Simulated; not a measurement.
ZnGeAs2 (I-42d) from a database of computed structures, relaxed with r2SCAN in a plane-wave code. It is tetragonal, I-42d (No. 122); a = 5.673 Å, c = 11.201 Å in the conventional setting, 22.53 Å³ an atom. Zn has 4 As at 2.45 Å; Ge has 4 As at 2.44 Å; As has 2 Ge at 2.44 Å and 2 Zn at 2.45 Å. Calculated for a static, non-magnetic cell.

```
Zn Ge As
1.0
    -2.83647    2.83647    5.60038
     2.83647   -2.83647    5.60038
     2.83647    2.83647   -5.60038
Zn Ge As
2 2 4
Direct
  0.00000 0.00000 0.00000
  0.75000 0.25000 0.50000
  0.50000 0.50000 0.00000
  0.25000 0.75000 0.50000
  0.62395 0.62500 0.49895
  0.37500 0.87395 0.99895
  0.87500 0.37605 0.00105
  0.12605 0.12500 0.50105
```

Calculated gaps on this cell:

| level | k mesh | gap (eV) | edges | least direct gap (eV) |
| --- | --- | --- | --- | --- |
| LDA | 6×6×6 | 0.01 | Γ | 0.01 |
| PBE | 6×6×6 | 0.19 | Γ | 0.19 |
| PBE+SOC | 6×6×6 | 0.11 | Γ | 0.11 |
| r2SCAN | 6×6×6 | 0.60 | Γ | 0.60 |
| HSE06 | 4×4×4 | 1.04 | Γ | 1.04 |
| PBE0 | 4×4×4 | 1.60 | Γ | 1.60 |
| LC-ωPBE | 4×4×4 | 5.23 | Γ | 5.23 |

Question: What do measurements give for lattice constant a, lattice constant c, band gap, and how far off are the calculations?

Answer:
Comparison with experiment:
- Lattice constant a, measured 5.672 Å: PBE 5.746 (+1.3 %), r2SCAN 5.673 (0.0 %), PBEsol 5.655 (-0.3 %), LDA 5.595 (-1.3 %). Source: 5.672 Å (a axis; 300 K; a printed reference work on general properties of tetrahedral and octahedral semiconductors).
- Lattice constant c, measured 11.153 Å: PBE 11.364 (+1.9 %), r2SCAN 11.201 (+0.4 %), PBEsol 11.188 (+0.3 %), LDA 11.086 (-0.6 %). Source: 11.153 Å (c axis; 300 K; a printed reference work on general properties of tetrahedral and octahedral semiconductors).
- Gap, measured 1.15 eV: LDA 0.01 (-1.14, or more if the bands are inverted), PBE 0.19 (-0.96), PBE+SOC 0.11 (-1.04), r2SCAN 0.60 (-0.55), HSE06 1.04 (-0.11), PBE0 1.60 (+0.45), LC-ωPBE 5.23 (+4.08) eV. Source: 1.15 eV (energy gap, marked Gamma; a printed reference work on semiconductor and metal property tables, Fermi-Dirac integrals).
The calculated lattice is static; the measured one holds thermal expansion and zero-point motion. Measured gaps include zero-point and thermal shifts, optical ones also the exciton binding, and spin-orbit coupling, which only the levels marked +SOC hold. Reports marked as nanostructured, strained, doped, implanted or mixed samples, and transport gaps, were set aside.

Timing: 11 timed runs behind this (inputs of 8 atoms) took 17 s to 3.2 min of wall time each (median 51 s), on 2 threads of AMD EPYC 7R13 (Zen 3), plus one NVIDIA H100 GPU for 4 of the runs. Among them: LDA single point, 17 s on 2 threads; r2SCAN single point, 41 s on 2 threads; LDA relaxation, 51 s on 2 threads; PBEsol relaxation, 59 s on 2 threads; LC-wPBE single point, 2.1 min on one NVIDIA H100 GPU, with 2 threads; PBE0 single point, 3.2 min on one NVIDIA H100 GPU, with 2 threads. Each time covers all that its run computed. The hosts were shared, so the times are rough. The program was a development build.
